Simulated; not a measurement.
# Re (hcp): from the first guess to the electronic structure

What volume does Re (hcp) take, and is it a metal or an insulator at this level? The pressure is brought towards zero step by step, and the electronic structure follows. Whether the element takes this structure at low temperature is a separate question.

Computed with an electronic-structure code (DFT r²SCAN, scalar-relativistic, plane waves, PAW (the target; the first runs use scalar-relativistic PBE), unless a step's input says otherwise).

**What was measured.**

Rhenium (hcp, $P6_3/mmc$): measured values

The ambient volume is $14.733$ Å$^3$ per atom, an X-ray value quoted from earlier work [1]. Thermal expansion and zero-point motion make it larger than the static volume, by roughly half a percent.

Photoemission with Mg K$\alpha$ radiation on elemental Re puts the $4f_{7/2}$ and $4f_{5/2}$ levels at binding energies of $39.8$ and $42.2$ eV, a spin-orbit splitting of $2.4$ eV [3]. The $4f_{7/2}$ energy is roughly half an electronvolt below the usual value for the metal. Core-hole relaxation affects both binding energies but largely cancels in the splitting, which is the better quantity to compare with ground-state eigenvalues.

Room-temperature diffraction in a diamond anvil cell to $414$ GPa, without a pressure medium and on a platinum pressure scale, gives $K_0 = 374 \pm 17$ GPa and $K_0' = 4.5 \pm 0.2$ [1]. These come from a Vinet fit with the ambient volume fixed at the value above, and are best compared as a pair.

In commercial powder at room temperature, the fitted centre of the $L_3$ white line is $10538.2 \pm 0.1$ eV, on an energy scale calibrated with elemental Re [2]. It marks the peak, not the absorption onset.

Magnetisation of unannealed powder shows type-I superconductivity at $2.5$ K [4]. This is doubtful as an intrinsic value: well-annealed rhenium usually gives about $1.7$ K, and the transition varies with preparation and shear strain [4].

Sources

[1] "Exploring toroidal anvil profiles for larger sample volumes above 4 Mbar" (2024, doi:10.1038/s41598-024-61861-2)
[2] "Spin-Orbit Coupling in Iridium-Based 5d Compounds Probed by X-ray Absorption Spectroscopy" (2012, arXiv:1205.6540)
[3] "Electronic structure of the Mo$_{1-x}$Re$_x$ alloys studied through resonant photoemission spectroscopy" (2018, arXiv:1801.05087)
[4] "Emergent superconductivity by Re doping in type -II Weyl semimetal NiTe2" (2020, arXiv:2009.08690)

Compared below:

“Structural evolution of Re (0001) thin films grown on Nb (110) surfaces by molecular beam epitaxy”, 2010, arxiv:1008.4577 quotes, for a bulk crystal of Re at 300 K: lattice constant a 2.761 Å.

A printed reference work, textbook reports, for a bulk crystal of Re: lattice constant c 4.46 Å.

The results are compared with them further down.

**1. Starting point**

Symmetry: P6_3/mmc, No. 194, hexagonal system. The conventional cell has a = 2.760 Å, b = 2.760 Å, c = 4.457 Å, α = 90.00°, β = 90.00°, γ = 120.00°. Re (site symmetry -6m2) has 12 Re at 2.74 to 2.76 Å as nearest neighbours.

Structure file:

```xyz
2
Lattice="2.7600 0.0000 0.0000 -1.3800 2.3902 0.0000 0.0000 0.0000 4.4574" Properties=species:S:1:pos:R:3 pbc="T T T"
Re    0.0000    1.5935    3.3430
Re    1.3800    0.7967    1.1143
```

**2. Full relaxation (PBE, 8×8×4 mesh)**

input.yaml

```yaml
crystal:
  lattice:
    - [2.76, 0.0, 0.0]
    - [-1.38, 2.3902301144, 0.0]
    - [0.0, 0.0, 4.4574]
  atoms:
    - { symbol: Re, position: [0.3333333333, 0.6666666667, 0.75] }
    - { symbol: Re, position: [0.6666666667, 0.3333333333, 0.25] }
basis:
  ecutwfc: 420
  ecutrho_ratio: 4
kpoints:
  mp_grid: { grid: [8, 8, 4] }
hamiltonian:
  xc: pbe
scf:
  occupations: { method: gaussian, width: 0.05 }
output:
  forces: true
  stress: true
  eigenvalues: true
relax:
  f_tol: 0.03
  max_steps: 60
  cell: { stress_tol: 0.3 }
```

Output:

```text
Warning: RAYON_NUM_THREADS=8 ignored (pool sized by the plan → 8); use --threads N
Engine: dft, x86_64-unknown-linux-gnu
Pseudopotentials: kind: paw
Pseudopotential: Re, paw, valence charge 15, recommended cutoff 420 eV (normal), Re.paw
Functional definition: PBE
  parameter kappa = 0.804
  parameter beta = 0.06672455060314922
  exchange = pbe_x(kappa = kappa, mu = beta*pi^2/3)
  correlation = pbe_c(beta = beta)
Crystal: 2 atoms, lattice volume = 29.406 Å³
Basis set: ecut = 420 eV, 573 PW (Γ), exchange–correlation on 40×40×60 points (8 copies of the dense FFT grid, shifted against one another)
Bands: 19, of which v1, the nominal top of the filled ones, is band 15 counted from 1 (14 counted from 0)
Symmetry: 24 space group operations
Space group: P63/mmc (ITA 194), of the structure as read, at distance tolerance 3.1e-5 Å
k-points: 30 of 256
Non-local potential: Re, projectors of the file, l = 0: 3, l = 1: 2, l = 2: 2, l = 3: 1
PAW form: soft (Blöchl's): semilocal exchange-correlation on the pseudo side does not see the compensation charge
PAW one-centre angular grid: Re, 590 points (default); XC on 64 Gauss nodes
Initial density: superposition of atomic densities (neutral atoms: chi_scale 0, normalization atom), corrected by the library's trained network
Initial wavefunctions: pseudopotential atomic-orbital guess
Functional: x = pbe(κ = 0.804, μ = 0.2195149727645171), c = pbe(β = 0.06672455060314922)
SCF iter   1: F=—  HF=-21736.115400 eV  |F-HF|=—  |Δ(HF+E_count)|=         —  Δρ=7.96e-3  dr2=6.55e-3  ethr=1.77e-3  ⟨swp⟩=5.6  Hψ=2600  notcnv=0
preconditioner: auto → none  [insulator: Δε(μ)=0.060 eV  Ē_g=6.131 eV  σ=0.050 eV  W_gap=0.53  n_scr=8 (ndim 8)  ℏωp=25.6 eV  f_vac=0.000  D(μ)=1.91/eV (n_scr^D=22)  ε∞_Penn≈18.5]
SCF iter   2: F=—  HF=-21736.117606 eV  |F-HF|=—  |Δ(HF+E_count)|=   2.21e-3  Δρ=3.94e-3  dr2=1.33e-3  ethr=2.18e-5  ⟨swp⟩=1.4  Hψ=853  notcnv=0
SCF iter   3: F=—  HF=-21736.118613 eV  |F-HF|=—  |Δ(HF+E_count)|=   1.01e-3  Δρ=4.19e-4  dr2=1.55e-5  ethr=4.43e-6  ⟨swp⟩=1.7  Hψ=712  notcnv=0
SCF iter   4: F=—  HF=-21736.118583 eV  |F-HF|=—  |Δ(HF+E_count)|=   2.98e-5  Δρ=2.73e-5  dr2=7.43e-8  ethr=5.18e-8  ⟨swp⟩=2.4  Hψ=798  notcnv=0
iter 5 did not close the SCF: its close was put off for the readings that it lacked (scf_convergence_deferred on its scf_iter line)
SCF iter   5: F=-21736.118583 eV  HF=-21736.118583 eV  |F-HF|=2.46e-9  |Δ(HF+E_count)|=   2.27e-8  Δρ=5.40e-6  dr2=4.80e-9  ethr=2.48e-10  ⟨swp⟩=2.1  Hψ=927  notcnv=0
SCF iter   6: F=-21736.118583 eV  HF=-21736.118583 eV  |F-HF|=4.00e-11  |Δ(HF+E_count)|=  9.93e-10  Δρ=1.25e-6  dr2=1.29e-10  ethr=1.60e-11  ⟨swp⟩=2.4  Hψ=1783  notcnv=0
SCF 1 converged in 6 iterations: F = -21736.118583 eV  dr2 = 1.29e-10
relax step   1: F+E_penalty+E_count = -21736.11858347 eV  Δ(F+E_penalty+E_count) = +0.000e0 eV  max|allowed force component| = 4.163e-17 eV/Å  Δτ_max = 0.0000 Å  P = +7.010 GPa  Ω = 29.406 Å³  (6 SCF iters, dr2 threshold 1.00e-7 eV, accepted)
Crystal: 2 atoms, lattice volume = 31.307 Å³
Basis set: ecut = 420 eV, 603 PW (Γ), exchange–correlation on 40×40×60 points (8 copies of the dense FFT grid, shifted against one another)
Initial density: handed on by an earlier stage of this run
Initial wavefunctions: those handed on with the density
iter 1 solved again at ethr=8.95e-6 eV; its pass at ethr=3.10e-3 eV (dr2=2.68e-3 eV) is discarded
SCF iter   1: F=—  HF=-21736.063210 eV  |F-HF|=—  |Δ(HF+E_count)|=         —  Δρ=3.64e-3  dr2=2.98e-3  ethr=8.95e-6  ⟨swp⟩=2.0  Hψ=3356  notcnv=0
preconditioner: auto → none  [metal: Δε(μ)=0.036 eV  Ē_g=5.670 eV  σ=0.050 eV  W_gap=0.37  n_scr=8 (ndim 8)  ℏωp=24.8 eV  f_vac=0.000  D(μ)=1.81/eV (n_scr^D=22)]
SCF iter   2: F=—  HF=-21736.062553 eV  |F-HF|=—  |Δ(HF+E_count)|=   6.57e-4  Δρ=1.23e-3  dr2=1.89e-4  ethr=8.95e-6  ⟨swp⟩=2.4  Hψ=793  notcnv=0
SCF iter   3: F=—  HF=-21736.062679 eV  |F-HF|=—  |Δ(HF+E_count)|=   1.26e-4  Δρ=3.35e-4  dr2=9.42e-6  ethr=6.30e-7  ⟨swp⟩=2.4  Hψ=783  notcnv=0
iter 4 did not close the SCF: its close was put off for the readings that it lacked (scf_convergence_deferred on its scf_iter line)
SCF iter   4: F=-21736.062691 eV  HF=-21736.062691 eV  |F-HF|=1.06e-8  |Δ(HF+E_count)|=   1.24e-5  Δρ=9.56e-6  dr2=1.86e-8  ethr=3.14e-8  ⟨swp⟩=2.1  Hψ=876  notcnv=0
iter 5 did not close the SCF: its close was put off for the readings that it lacked (scf_convergence_deferred on its scf_iter line)
SCF iter   5: F=-21736.062691 eV  HF=-21736.062691 eV  |F-HF|=1.27e-9  |Δ(HF+E_count)|=   1.70e-9  Δρ=2.89e-6  dr2=1.85e-9  ethr=6.22e-11  ⟨swp⟩=2.0  Hψ=969  notcnv=0
SCF iter   6: F=-21736.062691 eV  HF=-21736.062691 eV  |F-HF|=1.82e-11  |Δ(HF+E_count)|=  5.82e-10  Δρ=6.23e-7  dr2=3.29e-11  ethr=6.18e-12  ⟨swp⟩=1.1  Hψ=1632  notcnv=0
SCF 2 converged in 6 iterations: F = -21736.062691 eV  dr2 = 3.29e-11
relax step   2: F+E_penalty+E_count = -21736.06269139 eV  Δ(F+E_penalty+E_count) = +5.589e-2 eV  max|allowed force component| = 3.238e-17 eV/Å  Δτ_max = 0.0000 Å  P = -14.508 GPa  Ω = 31.307 Å³  energy of the carried Pulay correction = -1.994e-3 eV  (6 SCF iters, dr2 threshold 2.00e-7 eV, rejected (line search))
Crystal: 2 atoms, lattice volume = 30.002 Å³
Basis set: ecut = 420 eV, 591 PW (Γ), exchange–correlation on 40×40×60 points (8 copies of the dense FFT grid, shifted against one another)
iter 1 solved again at ethr=1.84e-6 eV; its pass at ethr=3.10e-3 eV (dr2=5.52e-4 eV) is discarded
SCF iter   1: F=—  HF=-21736.131635 eV  |F-HF|=—  |Δ(HF+E_count)|=         —  Δρ=1.90e-3  dr2=6.44e-4  ethr=1.84e-6  ⟨swp⟩=2.6  Hψ=3519  notcnv=0
preconditioner: auto → none  [metal: Δε(μ)=0.039 eV  Ē_g=5.979 eV  σ=0.050 eV  W_gap=0.40  n_scr=8 (ndim 8)  ℏωp=25.4 eV  f_vac=0.000  D(μ)=1.62/eV (n_scr^D=22)]
SCF iter   2: F=—  HF=-21736.131604 eV  |F-HF|=—  |Δ(HF+E_count)|=   3.14e-5  Δρ=7.73e-4  dr2=6.19e-5  ethr=1.84e-6  ⟨swp⟩=2.4  Hψ=808  notcnv=0
SCF iter   3: F=—  HF=-21736.131631 eV  |F-HF|=—  |Δ(HF+E_count)|=   2.73e-5  Δρ=1.77e-4  dr2=2.62e-6  ethr=2.06e-7  ⟨swp⟩=2.2  Hψ=736  notcnv=0
SCF iter   4: F=—  HF=-21736.131637 eV  |F-HF|=—  |Δ(HF+E_count)|=   6.03e-6  Δρ=7.25e-6  dr2=1.36e-8  ethr=8.73e-9  ⟨swp⟩=1.9  Hψ=738  notcnv=0
iter 5 did not close the SCF: its close was put off for the readings that it lacked (scf_convergence_deferred on its scf_iter line)
SCF iter   5: F=-21736.131637 eV  HF=-21736.131637 eV  |F-HF|=6.55e-11  |Δ(HF+E_count)|=   3.74e-9  Δρ=1.58e-6  dr2=2.84e-10  ethr=4.54e-11  ⟨swp⟩=2.0  Hψ=949  notcnv=0
SCF iter   6: F=-21736.131637 eV  HF=-21736.131637 eV  |F-HF|=7.28e-12  |Δ(HF+E_count)|=  2.91e-11  Δρ=4.18e-7  dr2=1.04e-11  ethr=1.00e-12  ⟨swp⟩=1.9  Hψ=1870  notcnv=0
SCF 3 converged in 6 iterations: F = -21736.131637 eV  dr2 = 1.04e-11
relax step   3: F+E_penalty+E_count = -21736.13163741 eV  Δ(F+E_penalty+E_count) = -1.305e-2 eV  max|allowed force component| = 9.252e-17 eV/Å  Δτ_max = 0.0000 Å  P = -0.545 GPa  Ω = 30.002 Å³  energy of the carried Pulay correction = -6.389e-4 eV  (6 SCF iters, accepted)
Crystal: 2 atoms, lattice volume = 29.958 Å³
Basis set: ecut = 420 eV, 579 PW (Γ), exchange–correlation on 40×40×60 points (8 copies of the dense FFT grid, shifted against one another)
iter 1 solved again at ethr=2.22e-8 eV; its pass at ethr=3.10e-3 eV (dr2=6.67e-6 eV) is discarded
SCF iter   1: F=—  HF=-21736.131844 eV  |F-HF|=—  |Δ(HF+E_count)|=         —  Δρ=2.14e-4  dr2=1.13e-5  ethr=2.22e-8  ⟨swp⟩=2.7  Hψ=3053  notcnv=0
preconditioner: auto → none  [metal: Δε(μ)=0.037 eV  Ē_g=5.989 eV  σ=0.050 eV  W_gap=0.39  n_scr=8 (ndim 8)  ℏωp=25.4 eV  f_vac=0.000  D(μ)=1.55/eV (n_scr^D=22)]
SCF iter   2: F=—  HF=-21736.131815 eV  |F-HF|=—  |Δ(HF+E_count)|=   2.95e-5  Δρ=5.53e-5  dr2=4.65e-7  ethr=2.22e-8  ⟨swp⟩=2.5  Hψ=911  notcnv=0
iter 3 did not close the SCF: its close was put off for the readings that it lacked (scf_convergence_deferred on its scf_iter line)
SCF iter   3: F=-21736.131815 eV  HF=-21736.131815 eV  |F-HF|=1.03e-8  |Δ(HF+E_count)|=   6.96e-8  Δρ=1.51e-5  dr2=1.76e-8  ethr=1.55e-9  ⟨swp⟩=2.4  Hψ=768  notcnv=0
iter 4 did not close the SCF: its close was put off for the readings that it lacked (scf_convergence_deferred on its scf_iter line)
SCF iter   4: F=-21736.131815 eV  HF=-21736.131815 eV  |F-HF|=6.48e-10  |Δ(HF+E_count)|=   1.08e-8  Δρ=1.74e-6  dr2=8.40e-10  ethr=5.88e-11  ⟨swp⟩=2.2  Hψ=795  notcnv=0
iter 5 did not close the SCF: its close was put off for the readings that it lacked (scf_convergence_deferred on its scf_iter line)
SCF iter   5: F=-21736.131815 eV  HF=-21736.131815 eV  |F-HF|=7.28e-12  |Δ(HF+E_count)|=  3.06e-10  Δρ=2.32e-7  dr2=7.13e-12  ethr=2.80e-12  ⟨swp⟩=2.0  Hψ=937  notcnv=0
SCF iter   6: F=-21736.131815 eV  HF=-21736.131815 eV  |F-HF|=7.28e-12  |Δ(HF+E_count)|=  7.28e-12  Δρ=3.80e-8  dr2=1.76e-13  ethr=1.00e-12  ⟨swp⟩=1.0  Hψ=1260  notcnv=0
SCF 4 converged in 6 iterations: F = -21736.131815 eV  dr2 = 1.76e-13
relax step   4: F+E_penalty+E_count = -21736.13181482 eV  Δ(F+E_penalty+E_count) = -1.774e-4 eV  max|allowed force component| = 8.789e-17 eV/Å  Δτ_max = 0.0000 Å  P = -0.029 GPa  Ω = 29.958 Å³  energy of the carried Pulay correction = -5.926e-4 eV  (6 SCF iters, dr2 threshold 2.00e-7 eV, accepted)
Basis set: ecut = 420 eV, 579 PW (Γ), exchange–correlation on 40×40×64 points (8 copies of the dense FFT grid, shifted against one another)
Initial wavefunctions: pseudopotential atomic-orbital guess (no wavefunctions were taken with the density)
iter 1 solved again at ethr=1.98e-8 eV; its pass at ethr=3.10e-3 eV (dr2=5.95e-6 eV) is discarded
SCF iter   1: F=—  HF=-21736.132355 eV  |F-HF|=—  |Δ(HF+E_count)|=         —  Δρ=7.93e-5  dr2=2.26e-7  ethr=1.98e-8  ⟨swp⟩=3.4  Hψ=4081  notcnv=0
preconditioner: auto → none  [metal: Δε(μ)=0.038 eV  Ē_g=5.989 eV  σ=0.050 eV  W_gap=0.40  n_scr=8 (ndim 8)  ℏωp=25.4 eV  f_vac=0.000  D(μ)=1.53/eV (n_scr^D=22)]
SCF iter   2: F=—  HF=-21736.132375 eV  |F-HF|=—  |Δ(HF+E_count)|=   2.06e-5  Δρ=3.75e-5  dr2=4.37e-8  ethr=7.55e-10  ⟨swp⟩=2.1  Hψ=992  notcnv=0
iter 3 did not close the SCF: its close was put off for the readings that it lacked (scf_convergence_deferred on its scf_iter line)
SCF iter   3: F=-21736.132375 eV  HF=-21736.132375 eV  |F-HF|=1.41e-9  |Δ(HF+E_count)|=   1.30e-7  Δρ=3.44e-6  dr2=6.54e-10  ethr=1.46e-10  ⟨swp⟩=2.2  Hψ=979  notcnv=0
iter 4 did not close the SCF: its close was put off for the readings that it lacked (scf_convergence_deferred on its scf_iter line)
SCF iter   4: F=-21736.132375 eV  HF=-21736.132375 eV  |F-HF|=2.55e-11  |Δ(HF+E_count)|=   1.49e-9  Δρ=7.04e-7  dr2=3.62e-11  ethr=2.18e-12  ⟨swp⟩=2.7  Hψ=982  notcnv=0
iter 5 did not close the SCF: its close was put off for the readings that it lacked (scf_convergence_deferred on its scf_iter line)
SCF iter   5: F=-21736.132375 eV  HF=-21736.132375 eV  |F-HF|=0.00e0  |Δ(HF+E_count)|=  2.91e-11  Δρ=4.21e-8  dr2=3.16e-13  ethr=1.00e-12  ⟨swp⟩=1.0  Hψ=570  notcnv=0
SCF iter   6: F=-21736.132375 eV  HF=-21736.132375 eV  |F-HF|=0.00e0  |Δ(HF+E_count)|=  7.28e-12  Δρ=1.02e-8  dr2=1.19e-14  ethr=1.00e-12  ⟨swp⟩=1.0  Hψ=1260  notcnv=0
SCF 5 converged in 6 iterations: F = -21736.132375 eV  dr2 = 1.19e-14
relax step   5: F+E_penalty+E_count = -21736.13237546 eV  Δ(F+E_penalty+E_count) = -5.606e-4 eV  max|allowed force component| = 1.110e-16 eV/Å  Δτ_max = 0.0000 Å  P = -0.027 GPa  Ω = 29.958 Å³  stress off target by 5.46e-2 GPa  SCF on the basis re-selected at this cell (its energy is not comparable with the rows above)  (6 SCF iters)
basis re-selected at this cell: Δ(F+E_penalty+E_count) = -5.606e-4 eV, ΔP = +0.002 GPa vs the last step (what re-selecting the basis moved, of the pressure what is left beyond the Pulay correction that the steps carried, after the strain that the cell walked since its last selection, with what the two solves' SCF thresholds leave and, on support functions, any second-order correction that the steps lacked; it is no measure of the basis error at this ecutwfc). The dense FFT grid was sized anew with the basis: this SCF ran on 20×20×32 points, the steps before it on 20×20×30, so part of this shift can come from that change (see relax.cell in the input reference). This SCF's stress stands 5.46e-2 GPa from its target on what of the cell is left free (relax.cell.stress_tol is 3.00e-1 GPa) and its largest allowed force component is 1.11e-16 eV/Å (relax.f_tol is 3.00e-2 eV/Å): within both
SCF converged after 6 iterations
Free energy (F): -21736.132375 eV
Harris-Foulkes:  -21736.132375 eV  (|F-HF|=0.00e0)
Internal energy: -21736.130465 eV  (E = F + TS)
E sigma→0 (E₀):  -21736.131420 eV
Entropy (-TS):   -0.001910 eV (-0.955 meV/atom)
Fermi energy:    23.422183 eV
--- Per-component energies (eV) ---
  E_band       = -157.512262
  E_kinetic    = 1080.816297
  E_local      = -1543.668834  (includes V_loc(G=0)·N_el)
  E_nonlocal   = 96.576657
  E_hartree    = 551.609314
  E_xc         = -807.682704
  E_vxc        = -607.783529  (∫ρ·V_xc dr)
  E_paw        = -17317.769350  (= ΣΔE_a)
  E_vpaw       = -286.671330  (= ΣTr[D̂ρ^β])
  E_aug_tail   = -0.000152  (compensation charges beyond the density's cutoff)
  E_ewald      = -3796.011693
  E_smearing   = -0.001910  (= −TS)
  E_closure    = -0.000000  (closes the sum)
  Σ components = -21736.132375   (vs F -21736.132375, Δ=0.00e0)
--- Forces (eV/Å), atoms counted from 1 ---
  atom   1  Re     0.00000000     0.00000000     0.00000000
  atom   2  Re    -0.00000000    -0.00000000     0.00000000
  max |Σ_I F_I| component: 9.25e-18 eV/Å
--- Stress (GPa, compression-positive) ---
       -0.012497       0.000000       0.000000
        0.000000      -0.012497      -0.000000
        0.000000      -0.000000      -0.054596
  P = ⅓ Tr σ = -0.0265 GPa (-0.265 kbar)
--- Band table (eV; the first three rows and the last of 30) ---
  k-point 0: bands = ["-56.3162", "-56.2061", "-18.7861", "-17.7793", "-17.7793", "-17.6282", "-17.6202", "-17.6202", "13.7504", "16.9839", "21.8636", "21.9745", "21.9745", "22.7675", "22.7675", "23.7436", "23.7436", "23.9753", "26.7799"]
  k-point 1: bands = ["-56.3002", "-56.2223", "-18.6257", "-17.8077", "-17.7562", "-17.7562", "-17.6437", "-17.6437", "14.4515", "16.9417", "21.4918", "21.7750", "21.7750", "22.3961", "22.3961", "22.4068", "24.5720", "24.5720", "26.7467"]
  k-point 2: bands = ["-56.2614", "-56.2614", "-18.2261", "-18.2261", "-17.7001", "-17.7001", "-17.7001", "-17.7001", "16.0525", "16.0525", "21.1059", "21.1059", "21.8653", "21.8653", "21.8653", "21.8653", "25.9793", "25.9793", "25.9793"]
  k-point 29: bands = ["-56.1829", "-56.1829", "-18.5834", "-18.5834", "-18.2420", "-18.2420", "-17.8400", "-17.8400", "18.6530", "18.6530", "20.1047", "20.1047", "21.3610", "21.3610", "23.7138", "23.7138", "26.9426", "26.9426", "31.8857"]
--- Relaxed structure (4 steps of the walk, 3 accepted, 1 SCFs on fresh bases) ---
  F+E_penalty+E_count = -21736.13237546 eV   max|allowed force component| = 1.110e-16 eV/Å   (the final SCF, on the basis selected at the relaxed cell)
  cell:  # Å, volume = 29.9580 Å³
    - [2.770128909727105, 0.0, 0.0]
    - [-1.3850644548635525, 2.3990020075813625, 0.0]
    - [0.0, 0.0, 4.507987660793635]
  atoms:
    - { symbol: Re, position: [0.33333333333333337, 0.6666666666666667, 0.75] }
    - { symbol: Re, position: [0.6666666666666667, 0.33333333333333337, 0.25] }
```

Run time: 1.5 s. Hardware: 8 threads of an x86-64 CPU, shared host; peak memory 0.47 GiB.

Relaxation path:

```
step  energy from step 1 (meV/atom)  largest force component (eV/Å)  pressure (GPa)  volume (Å³/atom)
   1                            0.0                           0.000            7.01            14.703
   2                           27.9                           0.000          -14.51            15.653
   3                           -6.5                           0.000           -0.54            15.001
   4                           -6.6                           0.000           -0.03            14.979
   5                           -6.9                           0.000           -0.03            14.979
```

Step 1 is the start. Step 2 was tried and not accepted. Step 5 repeats the geometry before it on a plane-wave basis chosen anew for the final cell, which shifts the energy by -0.3 meV/atom.

This gives: volume 14.979 Å³/atom, pressure -0.03 GPa, metallic.

[end of part 1 of 2]
